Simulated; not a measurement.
# V2O5: structure and electronic properties, part 2 of 4

This session takes V2O5 and sets out to find the equilibrium cell, compute bands, density of states and charges and get the carriers' masses.

DFT PBE+D3(BJ), scalar-relativistic, plane waves, PAW. The steps go on from the part before.

### 3 The relaxation

input.yaml

```yaml
crystal:
  lattice:
    - [3.564, 0.0, 0.0]
    - [0.0, 11.512, 0.0]
    - [0.0, 0.0, 4.368]
  atoms:
    - { symbol: V, position: [0.0, 0.85118, 0.1083] }
    - { symbol: V, position: [0.0, 0.14882, 0.1083] }
    - { symbol: V, position: [0.5, 0.35118, 0.8917] }
    - { symbol: V, position: [0.5, 0.64882, 0.8917] }
    - { symbol: O, position: [0.0, 0.8543, 0.469] }
    - { symbol: O, position: [0.0, 0.1457, 0.469] }
    - { symbol: O, position: [0.5, 0.3543, 0.531] }
    - { symbol: O, position: [0.5, 0.6457, 0.531] }
    - { symbol: O, position: [0.0, 0.6811, 0.997] }
    - { symbol: O, position: [0.0, 0.3189, 0.997] }
    - { symbol: O, position: [0.5, 0.1811, 0.003] }
    - { symbol: O, position: [0.5, 0.8189, 0.003] }
    - { symbol: O, position: [0.0, 0.0, 0.999] }
    - { symbol: O, position: [0.5, 0.5, 0.001] }
basis:
  ecutwfc: 420
kpoints:
  mp_grid: { grid: [8, 4, 6] }
hamiltonian:
  xc: pbe
  dispersion: d3bj
scf:
  occupations: { method: gaussian, width: 0.02 }
output:
  forces: true
  stress: true
  eigenvalues: true
  write_density: true
  write_potential: true
  elf: true
  volumetric_format: npy
relax:
  adjacent_minimum: "off"
  f_tol: 0.005
  max_steps: 80
  cell: { stress_tol: 0.05 }
```

Launch:

```bash
> dft run input.yaml --threads 4 --pin off --max-ram 10240MiB --backend cpu --events-out ev --progress --plain --runs-dir out
```

Log:

```text
Warning: RAYON_NUM_THREADS=4 ignored (pool sized by the plan → 4); use --threads N
Engine: dft, aarch64-unknown-linux-gnu
Pseudopotentials: kind: paw
Pseudopotential: V, paw, valence charge 13, recommended cutoff 420 eV (normal), V.paw
Pseudopotential: O, paw, valence charge 6, recommended cutoff 420 eV (normal), O.paw
Functional definition: PBE
  parameter kappa = 0.804
  parameter beta = 0.06672455060314922
  exchange = pbe_x(kappa = kappa, mu = beta*pi^2/3)
  correlation = pbe_c(beta = beta)
Crystal: 14 atoms, lattice volume = 179.214 Å³
Basis set: ecut = 420 eV, 3495 PW (Γ), exchange–correlation on 48×160×60 points (8 copies of the dense FFT grid, shifted against one another)
Bands: 70, of which v1, the nominal top of the filled ones, is band 56 counted from 1 (55 counted from 0)
Symmetry: 8 space group operations
Space group: Pmmn (ITA 59), of the structure as read, at distance tolerance 5.6e-5 Å
k-points: 60 of 192
Non-local potential: V, projectors of the file, l = 0: 3, l = 1: 2, l = 2: 3, l = 3: 1
Non-local potential: O, projectors of the file, l = 0: 2, l = 1: 2, l = 2: 1
PAW form: soft (Blöchl's): semilocal exchange-correlation on the pseudo side does not see the compensation charge
PAW one-centre angular grid: V, 590 points (default); XC on 64 Gauss nodes
PAW one-centre angular grid: O, 110 points (default); XC on 64 Gauss nodes
Initial density: superposition of atomic densities (neutral atoms: chi_scale 0, normalization atom), corrected by the library's trained network
Initial wavefunctions: pseudopotential atomic-orbital guess
Functional: x = pbe(κ = 0.804, μ = 0.2195149727645171), c = pbe(β = 0.06672455060314922)
SCF iter   1: F=—  HF=-17333.571637 eV  |F-HF|=—  |Δ(HF+E_count)|=         —  Δρ=8.12e-3  dr2=1.42e-1  ethr=1.77e-3  ⟨swp⟩=5.3  Hψ=14557  notcnv=0  defer=164
preconditioner: auto → Resta (q_TF=auto, 2.523 Å⁻¹)  ε∞=7.6  [insulator: Δε(μ)=1.905 eV  Ē_g=9.649 eV  σ=0.020 eV  W_gap=1.00  n_scr=48 (ndim 8)  ℏωp=24.8 eV  f_vac=0.166  D(μ)=0.00/eV (n_scr^D=0)  ε∞_Penn≈7.6]
SCF iter   2: F=—  HF=-17333.571981 eV  |F-HF|=—  |Δ(HF+E_count)|=   3.44e-4  Δρ=9.13e-3  dr2=1.28e-1  ethr=1.27e-4  ⟨swp⟩=2.0  Hψ=6681  notcnv=0  defer=470
SCF iter   3: F=—  HF=-17333.558262 eV  |F-HF|=—  |Δ(HF+E_count)|=   1.37e-2  Δρ=2.74e-3  dr2=1.21e-2  ethr=1.15e-4  ⟨swp⟩=2.0  Hψ=5868  notcnv=0  defer=470
SCF iter   4: F=—  HF=-17333.558225 eV  |F-HF|=—  |Δ(HF+E_count)|=   3.67e-5  Δρ=1.14e-3  dr2=2.98e-3  ethr=1.08e-5  ⟨swp⟩=2.0  Hψ=5891  notcnv=0  defer=470
SCF iter   5: F=—  HF=-17333.558025 eV  |F-HF|=—  |Δ(HF+E_count)|=   2.00e-4  Δρ=3.56e-4  dr2=2.85e-4  ethr=2.66e-6  ⟨swp⟩=2.0  Hψ=5530  notcnv=0  defer=470
SCF iter   6: F=—  HF=-17333.558101 eV  |F-HF|=—  |Δ(HF+E_count)|=   7.60e-5  Δρ=1.95e-4  dr2=9.01e-5  ethr=2.54e-7  ⟨swp⟩=2.0  Hψ=5788  notcnv=0  defer=470
SCF iter   7: F=—  HF=-17333.558609 eV  |F-HF|=—  |Δ(HF+E_count)|=   5.08e-4  Δρ=8.73e-5  dr2=1.53e-5  ethr=8.04e-8  ⟨swp⟩=2.0  Hψ=6123  notcnv=0  defer=470
SCF iter   8: F=—  HF=-17333.558613 eV  |F-HF|=—  |Δ(HF+E_count)|=   3.26e-6  Δρ=2.91e-5  dr2=1.74e-6  ethr=1.37e-8  ⟨swp⟩=2.0  Hψ=5548  notcnv=0  defer=470
SCF iter   9: F=—  HF=-17333.558614 eV  |F-HF|=—  |Δ(HF+E_count)|=   1.41e-6  Δρ=7.81e-6  dr2=1.41e-7  ethr=1.56e-9  ⟨swp⟩=2.0  Hψ=5464  notcnv=0  defer=470
SCF iter  10: F=-17333.558614 eV  HF=-17333.558614 eV  |F-HF|=4.25e-9  |Δ(HF+E_count)|=   1.84e-7  Δρ=3.48e-6  dr2=2.72e-8  ethr=8.93e-11  ⟨swp⟩=12.8  Hψ=25883  notcnv=0
SCF 1 converged in 10 iterations: F = -17333.558614 eV  dr2 = 2.72e-8
relax step   1: F+E_penalty+E_count = -17333.55861419 eV  Δ(F+E_penalty+E_count) = +0.000e0 eV  max|allowed force component| = 4.349e-1 eV/Å  Δτ_max = 0.0000 Å  P = +1.860 GPa  Ω = 179.214 Å³  (10 SCF iters, dr2 threshold 1.00e-7 eV, accepted)
[... from here on, the SCF cycles and remarks between the steps are left out ...]
relax step   2: F+E_penalty+E_count = -17333.57098608 eV  Δ(F+E_penalty+E_count) = -1.237e-2 eV  max|allowed force component| = 1.857e-1 eV/Å  Δτ_max = 0.0097 Å  P = +0.688 GPa  Ω = 180.067 Å³  energy of the carried Pulay correction = -3.616e-3 eV  (7 SCF iters, dr2 threshold 1.40e-6 eV, accepted)
relax step   3: F+E_penalty+E_count = -17333.57587291 eV  Δ(F+E_penalty+E_count) = -4.887e-3 eV  max|allowed force component| = 2.964e-2 eV/Å  Δτ_max = 0.0131 Å  P = -0.098 GPa  Ω = 180.503 Å³  energy of the carried Pulay correction = -5.458e-3 eV  (7 SCF iters, dr2 threshold 1.40e-6 eV, accepted)
relax step   4: F+E_penalty+E_count = -17333.57565731 eV  Δ(F+E_penalty+E_count) = +2.156e-4 eV  max|allowed force component| = 2.026e-2 eV/Å  Δτ_max = 0.0026 Å  P = -0.093 GPa  Ω = 180.696 Å³  energy of the carried Pulay correction = -6.276e-3 eV  (7 SCF iters, dr2 threshold 2.30e-7 eV, accepted)
relax step   5: F+E_penalty+E_count = -17333.57630095 eV  Δ(F+E_penalty+E_count) = -6.436e-4 eV  max|allowed force component| = 8.401e-3 eV/Å  Δτ_max = 0.0011 Å  P = +0.010 GPa  Ω = 180.578 Å³  energy of the carried Pulay correction = -5.776e-3 eV  (6 SCF iters, dr2 threshold 5.98e-8 eV, accepted)
relax step   6: F+E_penalty+E_count = -17333.57630482 eV  Δ(F+E_penalty+E_count) = -3.878e-6 eV  max|allowed force component| = 9.384e-3 eV/Å  Δτ_max = 0.0021 Å  P = -0.028 GPa  Ω = 180.587 Å³  energy of the carried Pulay correction = -5.814e-3 eV  (8 SCF iters, dr2 threshold 4.41e-9 eV, accepted)
relax step   7: F+E_penalty+E_count = -17333.57643431 eV  Δ(F+E_penalty+E_count) = -1.295e-4 eV  max|allowed force component| = 3.556e-3 eV/Å  Δτ_max = 0.0008 Å  P = +0.002 GPa  Ω = 180.558 Å³  energy of the carried Pulay correction = -5.693e-3 eV  (7 SCF iters, dr2 threshold 5.50e-9 eV, accepted)
relax step   8: F+E_penalty+E_count = -17333.58260434 eV  Δ(F+E_penalty+E_count) = -6.170e-3 eV  max|allowed force component| = 4.139e-3 eV/Å  Δτ_max = 0.0000 Å  P = +0.062 GPa  Ω = 180.558 Å³  stress off target by 1.09e-1 GPa  SCF on the basis re-selected at this cell (its energy is not comparable with the rows above)  (8 SCF iters)
relax step   9: F+E_penalty+E_count = -17333.58138647 eV  Δ(F+E_penalty+E_count) = +1.218e-3 eV  max|allowed force component| = 6.155e-3 eV/Å  Δτ_max = 0.0034 Å  P = +0.003 GPa  Ω = 180.870 Å³  energy of the carried Pulay correction = -1.354e-3 eV  (9 SCF iters, dr2 threshold 2.99e-8 eV, accepted)
relax step  10: F+E_penalty+E_count = -17333.58122606 eV  Δ(F+E_penalty+E_count) = +1.604e-4 eV  max|allowed force component| = 1.915e-3 eV/Å  Δτ_max = 0.0009 Å  P = -0.001 GPa  Ω = 180.908 Å³  energy of the carried Pulay correction = -1.519e-3 eV  (8 SCF iters, dr2 threshold 2.37e-9 eV, accepted)
relax step  11: F+E_penalty+E_count = -17333.58291144 eV  Δ(F+E_penalty+E_count) = -1.685e-3 eV  max|allowed force component| = 1.863e-3 eV/Å  Δτ_max = 0.0000 Å  P = +0.006 GPa  Ω = 180.908 Å³  stress off target by 1.76e-2 GPa  SCF on the basis re-selected at this cell (its energy is not comparable with the rows above)  (6 SCF iters)
basis re-selected at this cell: Δ(F+E_penalty+E_count) = -1.685e-3 eV, ΔP = +0.008 GPa vs the last step (what re-selecting the basis moved, of the pressure what is left beyond the Pulay correction that the steps carried, after the strain that the cell walked since its last selection, with what the two solves' SCF thresholds leave and, on support functions, any second-order correction that the steps lacked; it is no measure of the basis error at this ecutwfc). This SCF's stress stands 1.76e-2 GPa from its target on what of the cell is left free (relax.cell.stress_tol is 5.00e-2 GPa) and its largest allowed force component is 1.86e-3 eV/Å (relax.f_tol is 5.00e-3 eV/Å): within both
SCF converged after 6 iterations
Free energy (F): -17333.582911 eV
Harris-Foulkes:  -17333.582911 eV  (|F-HF|=1.56e-9)
Internal energy: -17333.582911 eV  (E = F + TS)
E sigma→0 (E₀):  -17333.582911 eV
Fermi energy:    5.009883 eV
--- Per-component energies (eV) ---
  E_band       = -1427.399001
  E_kinetic    = 3085.320009
  E_local      = -11253.373297  (includes V_loc(G=0)·N_el)
  E_nonlocal   = 274.813413
  E_hartree    = 4593.012011
  E_xc         = -1254.509342
  E_vxc        = -1595.438623  (∫ρ·V_xc dr)
  E_paw        = -6016.487457  (= ΣΔE_a)
  E_vpaw       = -1124.770331  (= ΣTr[D̂ρ^β])
  E_aug_tail   = 0.024914  (compensation charges beyond the density's cutoff)
  E_ewald      = -6760.128723
  E_disp       = -2.254439  (pairwise vdW)
  E_smearing   = -0.000000  (= −TS)
  E_closure    = -0.000000  (closes the sum)
  Σ components = -17333.582911   (vs F -17333.582911, Δ=0.00e0)
--- Forces (eV/Å), atoms counted from 1 ---
  atom   1  V     -0.00000000     0.00186287     0.00025101
  atom   2  V     -0.00000000    -0.00186287     0.00025101
  atom   3  V      0.00000000     0.00186287    -0.00025101
  atom   4  V      0.00000000    -0.00186287    -0.00025101
  atom   5  O     -0.00000000     0.00136573    -0.00111582
  atom   6  O     -0.00000000    -0.00136573    -0.00111582
  atom   7  O      0.00000000     0.00136573     0.00111582
  atom   8  O      0.00000000    -0.00136573     0.00111582
  atom   9  O      0.00000000     0.00124960    -0.00020801
  atom  10  O      0.00000000    -0.00124960    -0.00020801
  atom  11  O     -0.00000000     0.00124960     0.00020801
  atom  12  O     -0.00000000    -0.00124960     0.00020801
  atom  13  O     -0.00000000     0.00000000     0.00131185
  atom  14  O      0.00000000     0.00000000    -0.00131185
  max |Σ_I F_I| component: 2.17e-19 eV/Å
--- Stress (GPa, compression-positive) ---
        0.003323      -0.000000       0.000000
       -0.000000      -0.001653       0.000000
        0.000000       0.000000       0.017647
  P = ⅓ Tr σ = 0.0064 GPa (0.064 kbar)
--- Band table (eV; the first three rows and the last of 60) ---
  k-point 0: bands = ["-59.8520", "-59.8502", "-59.8408", "-59.8390", "-33.8732", "-33.8708", "-33.8654", "-33.8603", "-33.7848", "-33.7322", "-33.7023", "-33.6737", "-33.6711", "-33.6519", "-33.6382", "-33.6356", "-13.4931", "-13.3663", "-12.4162", "-12.2942", "-12.2090", "-12.1555", "-11.7749", "-11.7679", "-11.6247", "-11.5987", "-0.2873", "-0.2726", "-0.2671", "-0.1312", "0.0243", "0.5135", "1.1880", "1.1951", "1.4284", "1.4423", "1.7115", "1.7476", "1.9468", "2.0292", "2.0634", "2.1299", "2.1890", "2.2006", "2.2746", "2.3678", "2.4405", "2.5994", "2.6214", "3.0515", "3.0937", "3.1211", "3.1842", "3.3806", "3.4422", "3.5134", "5.9345", "6.0967", "7.3579", "7.4274", "7.4529", "7.6232", "7.8378", "8.0721", "8.2740", "8.6768", "8.6954", "8.8296", "8.9162", "9.1440"]
[... 3 lines left out ...]
--- Relaxed structure (9 steps of the walk, 9 accepted, 2 SCFs on fresh bases) ---
  F+E_penalty+E_count = -17333.58291144 eV   max|allowed force component| = 1.863e-3 eV/Å   (the final SCF, on the basis selected at the relaxed cell)
  cell:  # Å, volume = 180.9075 Å³
    - [3.5451630505394376, 0.0, 0.0]
    - [0.0, 11.59529630177805, 0.0]
    - [0.0, 0.0, 4.400870541880291]
  atoms:
    - { symbol: V, position: [-8.909882640238939e-88, 0.8521427291108216, 0.11269530865140899] }
    - { symbol: V, position: [7.134202849039377e-88, 0.1478572708891784, 0.11269530865140899] }
    - { symbol: V, position: [0.5, 0.3521427291108216, 0.8873046913485914] }
    - { symbol: V, position: [0.5, 0.6478572708891784, 0.8873046913485914] }
    - { symbol: O, position: [-4.1495495829805385e-88, 0.8552117809142689, 0.4725732938828852] }
    - { symbol: O, position: [-9.319170535373595e-89, 0.14478821908573095, 0.4725732938828852] }
    - { symbol: O, position: [0.5, 0.35521178091426914, 0.527426706117115] }
    - { symbol: O, position: [0.5, 0.644788219085731, 0.527426706117115] }
    - { symbol: O, position: [4.886267794222909e-88, 0.6811744839868404, 0.9961042334975836] }
    - { symbol: O, position: [8.147977481603665e-88, 0.31882551601315967, 0.9961042334975836] }
    - { symbol: O, position: [0.5, 0.18117448398684038, 0.0038957665024165027] }
    - { symbol: O, position: [0.5, 0.8188255160131596, 0.0038957665024165027] }
    - { symbol: O, position: [-2.7390805289780484e-88, -1.3454310688046068e-21, 1.0034001978409532] }
    - { symbol: O, position: [0.5, 0.5, -0.003400197840953078] }
```

It took 3.2 min on 4 threads of Arm Neoverse V1, shared host; peak memory 0.96 GiB.

The steps of the relaxation:

| step | energy from step 1 (eV/cell) | largest force component (eV/Å) | pressure (GPa) | volume (Å³) |
| --- | --- | --- | --- | --- |
| 1 | 0.0000 | 0.4349 | 1.86 | 179.21 |
| 2 | -0.0124 | 0.1857 | 0.69 | 180.07 |
| 3 | -0.0173 | 0.0296 | -0.10 | 180.50 |
| 4 | -0.0170 | 0.0203 | -0.09 | 180.70 |
| 5 | -0.0177 | 0.0084 | 0.01 | 180.58 |
| 6 | -0.0177 | 0.0094 | -0.03 | 180.59 |
| 7 | -0.0178 | 0.0036 | 0.00 | 180.56 |
| 8 | -0.0240 | 0.0041 | 0.06 | 180.56 |
| 9 | -0.0228 | 0.0062 | 0.00 | 180.87 |
| 10 | -0.0226 | 0.0019 | 0.00 | 180.91 |
| 11 | -0.0243 | 0.0019 | 0.01 | 180.91 |

Step 1 is the start. Steps 8, 11 each repeat the geometry before them on a plane-wave basis chosen anew, so the energy can jump there without any move.

|  | before | after | change |
| --- | --- | --- | --- |
| a (Å) | 3.564 | 3.545 | -0.5 % |
| b (Å) | 11.512 | 11.595 | +0.7 % |
| c (Å) | 4.368 | 4.401 | +0.8 % |
| volume (Å³/atom) | 12.80 | 12.92 | +0.9 % |
| shortest distance (Å) | 1.576 | 1.584 | +0.5 % |
| space group (0.01 Å) | Pmmn | Pmmn | same |

The run keeps the 8 symmetry operations of the start, so it could not have lowered the symmetry.

Density in a lattice plane of the grid's cell (edges 11.60 and 4.40 Å, at 0.000 of the third edge), which holds V and O.

Ten even steps from ' ' (0.00 e/Å³) to '@' (13.04 e/Å³):
```
..            ....              ....            
                                                
                                                
      ====                              ====    
      ::::                              ::::    
      ::::                              ::::    
::....@@@@..  ....              ....  ..@@@@....
++::  ----    ==++..          ..++==    ----  ::
```
Columns run along the first of these edges and rows up along the second, over one cell in 24 and 8 even steps from the bottom left corner. Atoms in the plane (fractional): V at (0.85, 0.11), V at (0.15, 0.11), O at (0.86, 0.47), O at (0.14, 0.47), O at (0.68, 1.00), O at (0.32, 1.00), O at (1.00, 0.00).

ELF in the same plane.

Values, 6 rows by 12 columns:
```
0.84 0.17 0.03 0.45 0.79 0.17 0.01 0.17 0.79 0.45 0.03 0.17
0.04 0.32 0.74 0.02 0.06 0.01 0.00 0.01 0.06 0.02 0.74 0.32
0.01 0.80 0.64 0.27 0.00 0.00 0.00 0.00 0.00 0.27 0.64 0.80
0.05 0.52 0.61 0.13 0.05 0.01 0.00 0.01 0.05 0.13 0.61 0.52
0.79 0.29 0.76 0.26 0.82 0.16 0.00 0.16 0.82 0.26 0.76 0.29
0.22 0.22 0.75 0.68 0.39 0.36 0.01 0.36 0.39 0.68 0.75 0.22
```
Columns run along the first of these edges and rows up along the second, over one cell in 12 and 6 even steps from the bottom left corner. Atoms in the plane (fractional): V at (0.85, 0.11), V at (0.15, 0.11), O at (0.86, 0.47), O at (0.14, 0.47), O at (0.68, 1.00), O at (0.32, 1.00), O at (1.00, 0.00).

Both are smooth fields of the valence electrons: close to the nuclei they are not physical.

The highest ELF values outside the cores: 0.88 beside O, off the lines to its neighbours, 0.6 Å from O; 0.85 in the shell around O, 0.6 Å from O; 0.83 on the O–V line, 0.7 Å from O.

(Continued in part 3 of 4.)
